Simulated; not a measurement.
# BF3 (boron trifluoride): levels of theory compared

Wanted: a comparison of 6 runs (B2PLYP/STO-3G, r2SCAN0/STO-3G, RPA@PBE/STO-3G, BCCD(T)/STO-3G, CCSD(T)/STO-3G, UCCSD(T)/STO-3G) of BF3 (boron trifluoride). 

The results are computed with an electronic-structure code.

43 further runs of the same task are left out: 4 that didn't finish, 39 set aside as unsound or not needed.

**Experimental background.**

Boron trifluoride is a planar molecule of $D_{3h}$ symmetry. A compiled B–F distance, obtained from electron diffraction and infrared data, is $1.313$ Å [8].

Compiled vibrational fundamentals for the isotopologue $^{10}$BF$_3$ are $888\ \mathrm{cm^{-1}}$ for $\nu_1$ ($A_1'$), $718\ \mathrm{cm^{-1}}$ for $\nu_2$ ($A_2''$), $1505\ \mathrm{cm^{-1}}$ for $\nu_3$ ($E'$) and $482\ \mathrm{cm^{-1}}$ for $\nu_4$ ($E'$) [6]. In absolute terms the boron mass matters most for $\nu_3$, which lies some $50\ \mathrm{cm^{-1}}$ lower in the more abundant $^{11}$BF$_3$, whereas $\nu_1$ leaves the boron atom at rest and is almost unaffected. Compared with a static calculation, vibrational averaging lengthens the bond by a few thousandths of an ångström, and anharmonicity places the fundamentals about 1–2 % below the harmonic wavenumbers.

The compiled enthalpy of formation of the gas from the elements is $-271.082\ \mathrm{kcal\,mol^{-1}}$ at 0 K [1] and $-1135.95 \pm 0.8\ \mathrm{kJ\,mol^{-1}}$ at 298.15 K [2]. The standard molar entropy of the gas at 298.15 K is given as $254.12\ \mathrm{J\,mol^{-1}\,K^{-1}}$ [5].

Compiled ionisation energies from ultraviolet photoelectron spectroscopy cover four bands. The first, assigned to $1a_2'$, has an adiabatic energy of $15.57 \pm 0.02$ eV and a vertical energy of $15.95 \pm 0.02$ eV [4]. In the same order, the values are $16.30 \pm 0.01$ and $16.67 \pm 0.01$ eV for $1e''$, $16.92 \pm 0.01$ and $17.14 \pm 0.01$ eV for $3e'$, and $18.98 \pm 0.01$ and $19.13 \pm 0.02$ eV for $1a_2''$ [4]. The assignment of the first three bands is disputed: another study gives them to $3e'$, $1a_2'$ and $1e''$, in that order [4]. The gap between adiabatic and vertical energies narrows from $0.38$ eV in the first band to $0.15$ eV in the last.

Vacuum-ultraviolet absorption was measured with synchrotron radiation on gas enriched in $^{10}$B, at pressures up to 101 kPa; the uncertainty of $\pm 0.25$ nm on each peak reflects the spectrometer resolution [3]. The absorption in this range is very weak. Peaks occur at $137.88$, $139.41$ and $140.76$ nm in one band, and at $154.56$, $157.37$ and $159.95$ nm in a second [3]. A third band has peaks at $193.97$, $195.59$, $197.04$, $198.62$, $200.16$, $201.70$ and $203.37$ nm, tentatively read as a vibrational series of a transition that changes the molecular symmetry [3]. Neighbouring peaks in this band are about $0.05$ eV apart; if the reading is right, they mark vibronic levels, and no single one gives the vertical excitation energy. At shorter wavelengths, earlier work quoted in the same paper found its longest-wavelength distinctive feature at 95 nm, with a peak cross section of 45 Mb [3].

The compiled average dipole polarizability of the ground state is $3.31 \times 10^{-24}\ \mathrm{cm^3}$ [7]. This is well above the usual electronic polarizability, about $2.4 \times 10^{-24}\ \mathrm{cm^3}$, and is unsuited to comparison with a purely electronic result.

Compiled nuclear magnetic resonance data give a $^{19}$F shift of $-131$ ppm relative to CFCl$_3$, a $^{11}$B shift of $10$ ppm relative to Et$_2$O·BF$_3$, and a one-bond $^{11}$B–$^{19}$F coupling of $15$ Hz [9].

Sources

[1] a printed reference work, on thermochemical data of barium, beryllium, bismuth, boron compounds
[2] a printed reference work, on standard thermochemical values of elements and compounds
[3] "High-resolution, vacuum-ultraviolet absorption spectrum of boron trifluoride" (2014, arXiv:1410.4737)
[4] a printed reference work, on ultraviolet photoelectron ionization energies of small molecules
[5] a printed reference work, on thermodynamic functions of common elements and compounds
[6] a printed reference work, on vibrational frequencies of planar XY3 molecules and ions
[7] a printed reference work, on average electric dipole polarizabilities of molecules
[8] a printed reference work, on gas-phase structures of small inorganic molecules
[9] a printed reference work, on NMR chemical shifts and coupling constants of heteronuclei

The runs below aren't set against these values.

### Step 1. The structure to begin with

BF3: 4 atoms, total charge 0, spin state singlet. As SMILES, `FB(F)F`. The B2–F1 distance was set to 1.639 Å, away from the relaxed value.

Bond lengths: F1–B2 1.639 Å, B2–F3 1.311 Å, B2–F4 1.311 Å. Angles: F1–B2–F3 120.0°, F1–B2–F4 120.0°, F3–B2–F4 120.0°.

### Step 2. A single-point energy at B2PLYP/STO-3G (run 1)

File molecule.yaml:

```yaml
crystal:
  periodic: [false, false, false]
  atoms:
    - symbol: F
      position_ang: [0.679821, 0.263421, 1.467823]
    - symbol: B
      position_ang: [0.000020, -0.000000, 0.000010]
    - symbol: F
      position_ang: [-0.265170, -1.223510, -0.389620]
    - symbol: F
      position_ang: [-0.278730, 1.012770, -0.784660]
basis:
  gaussian:
    orbitals: STO-3G
accuracy: high
correlation:
  frozen_orbitals: {B: 1, F: 1}
hamiltonian:
  xc: {name: B2PLYP}
```

Started as:

```console
$ dft run molecule.yaml --threads 1 --pin off --max-ram 3480MiB --events-out events.jsonl --progress --plain --runs-dir runs
```

Standard output:

```text
Warning: RAYON_NUM_THREADS=1 ignored (pool sized by the plan → 1); use --threads N
Functional definition: B2PLYP
  name "B2PLYP"
  parameter a = 0.53
  parameter c = 0.27
  exchange = (1 - a)*b88_x + a*exact_x
  correlation = (1 - c)*lyp_c + c*(mp2_os + mp2_ss)
364 factors; integrals over basis functions are off by at most 3.3e-8 eV
mean field evaluation 1: about -8689.0556 eV, gradient 2.8e1 eV
mean field evaluation 2: about -8689.0665 eV, gradient 2.8e1 eV
mean field evaluation 4: about -8692.1529 eV, gradient 2.7e0 eV
mean field evaluation 8: about -8692.1787 eV, gradient 1.5e-2 eV
mean field evaluation 16: about -8692.1787 eV, gradient 8.3e-8 eV
mean field -8692.17871028 eV, -319.4316758325 hartree, gradient 1.8e-8 eV, S^2 0.000000; 0 other end points of the search recorded, 0 dependent functions left out
4 core orbitals not correlated: weight in the atoms' cores, before any rotation towards them, 1.000 or more for the frozen orbitals, at most 0.000 for the correlated occupied ones
reference -8692.17872211 eV, -319.4316762671 hartree; 12, 12 occupied and 4, 4 virtual orbitals, 364 factors
second order -4.34847168 eV of doubles, -0.00000000 eV of singles
Total energy: -8693.35280946 eV, -319.4748231815 hartree
```

Run time: 1.4 s. Hardware: 1 thread of Arm Neoverse V1, shared host; peak memory 0.095 GiB.

### Step 3. A single-point energy at r2SCAN0/STO-3G (run 2)

File molecule.yaml:

```yaml
crystal:
  periodic: [false, false, false]
  atoms:
    - {symbol: F, position_ang: [0.679821, 0.263421, 1.467823]}
    - {symbol: B, position_ang: [0.000020, -0.000000, 0.000010]}
    - {symbol: F, position_ang: [-0.265170, -1.223510, -0.389620]}
    - {symbol: F, position_ang: [-0.278730, 1.012770, -0.784660]}
basis:
  gaussian: {orbitals: STO-3G}
hamiltonian: {xc: {name: r2SCAN0}}
accuracy: high
```

Started as:

```console
$ dft run molecule.yaml --threads 1 --pin off --max-ram 3480MiB --events-out events.jsonl --progress --plain --runs-dir runs
```

Standard output:

```text
Warning: RAYON_NUM_THREADS=1 ignored (pool sized by the plan → 1); use --threads N
Functional definition: r2SCAN0
  name "r2SCAN0"
  parameter a = 0.25
  parameter k0 = 0.174
  parameter k1 = 0.065
  parameter a1 = 4.9479
  exchange = (1 - a)*r2scan_x(k0 = k0, k1 = k1, a1 = a1) + a*exact_x
  correlation = r2scan_c
364 factors; integrals over basis functions are off by at most 3.3e-8 eV
mean field evaluation 1: about -8698.3956 eV, gradient 2.3e1 eV
mean field evaluation 2: about -8696.1830 eV, gradient 3.8e1 eV
mean field evaluation 4: about -8700.5075 eV, gradient 1.2e0 eV
mean field evaluation 8: about -8700.4700 eV, gradient 5.9e-3 eV
mean field evaluation 16: about -8700.4700 eV, gradient 1.2e-8 eV
mean field -8700.47002765 eV, -319.7363761259 hartree, gradient 1.5e-8 eV, S^2 0.000000; 0 other end points of the search recorded, 0 dependent functions left out
reference -8700.47002783 eV, -319.7363761324 hartree; 16, 16 occupied and 4, 4 virtual orbitals, 364 factors
Total energy: -8700.47002783 eV, -319.7363761324 hartree
```

Wall time 2.5 s (1 thread of Arm Neoverse V1, shared host); peak memory 0.13 GiB.

Run 3 isn't shown in full; the table further down has it.

### Step 4. The energy at BCCD(T)/STO-3G (run 4)

File in.yaml:

```yaml
basis:
  gaussian:
    orbitals: STO-3G
crystal:
  periodic: [false, false, false]
  atoms:
    - {symbol: F, position_ang: [0.679821, 0.263421, 1.467823]}
    - {symbol: B, position_ang: [0.000020, -0.000000, 0.000010]}
    - {symbol: F, position_ang: [-0.265170, -1.223510, -0.389620]}
    - {symbol: F, position_ang: [-0.278730, 1.012770, -0.784660]}
accuracy: high
correlation:
  method: bccd_t
  frozen_orbitals: {B: 1, F: 1}
scf:
  omitted_lower_state_checks: [cluster_reference, increment]
```

Started as:

```console
$ dft run in.yaml --threads 1 --pin off --max-ram 3480MiB --events-out events.jsonl --progress --plain --runs-dir runs
```

Standard output:

```text
Warning: RAYON_NUM_THREADS=1 ignored (pool sized by the plan → 1); use --threads N
[... 11 lines left out ...]
4 core orbitals not correlated: weight in the atoms' cores, before any rotation towards them, 1.000 or more for the frozen orbitals, at most 0.000 for the correlated occupied ones
[... 23 lines left out ...]
Total energy: -8672.96540574 eV, -318.7255999138 hartree
Checks for a lower state left out: cluster_reference, increment
```

Wall time 0.24 s (1 thread of Arm Neoverse V1, shared host).

Run 5 isn't shown in full; the table further down has it.

### Step 5. The energy at UCCSD(T)/STO-3G (run 6)

File job.yaml:

```yaml
crystal:
  periodic: [false, false, false]
  atoms:
    - {symbol: F, position_ang: [0.679821, 0.263421, 1.467823]}
    - {symbol: B, position_ang: [0.000020, -0.000000, 0.000010]}
    - {symbol: F, position_ang: [-0.265170, -1.223510, -0.389620]}
    - {symbol: F, position_ang: [-0.278730, 1.012770, -0.784660]}
basis:
  gaussian:
    orbitals: STO-3G
magnetization:
  spin_polarized: true
correlation:
  method: ccsd_t
  frozen_orbitals: {B: 1, F: 1}
accuracy: high
scf:
  omitted_lower_state_checks: [cluster_reference, increment]
```

Started as:

```console
$ dft run job.yaml --threads 1 --pin off --max-ram 3480MiB --events-out events.jsonl --progress --plain --runs-dir runs
```

Standard output:

```text
Warning: RAYON_NUM_THREADS=1 ignored (pool sized by the plan → 1); use --threads N
[... 11 lines left out ...]
4 core orbitals not correlated: weight in the atoms' cores, before any rotation towards them, 1.000 or more for the frozen orbitals, at most 0.000 for the correlated occupied ones
[... 23 lines left out ...]
Total energy: -8672.96344742 eV, -318.7255279470 hartree
Checks for a lower state left out: cluster_reference, increment
```

It took 0.32 s on 1 thread of Arm Neoverse V1, shared host.

### Step 6. Overview of the runs

```csv
run,level,frozen core orbitals,energy (Eh),wall time
1,B2PLYP/STO-3G,4,-319.474823,1.4 s
2,r2SCAN0/STO-3G,–,-319.736376,2.5 s
3,RPA@PBE/STO-3G,4,-318.792867,1.5 s
4,BCCD(T)/STO-3G,4,-318.725600,0.24 s
5,CCSD(T)/STO-3G,4,-318.725528,0.2 s
6,UCCSD(T)/STO-3G,4,-318.725528,0.32 s
```

### Step 7. Results

```
                                          quantity          value
                               run 6: total energy  -318.72553 Eh
run 6: correlation energy (4 core orbitals frozen)     -132.9 mEh
                             run 6: (T) correction      -9.62 mEh
                              run 6: T1 diagnostic          0.017
```

In words: Totals of different functionals can't be ranked against each other. In runs 1, 2, 3, 4, 5, 6 the basis is minimal, so the values are rough. All runs together took 6.1 s, the longest 2.5 s.
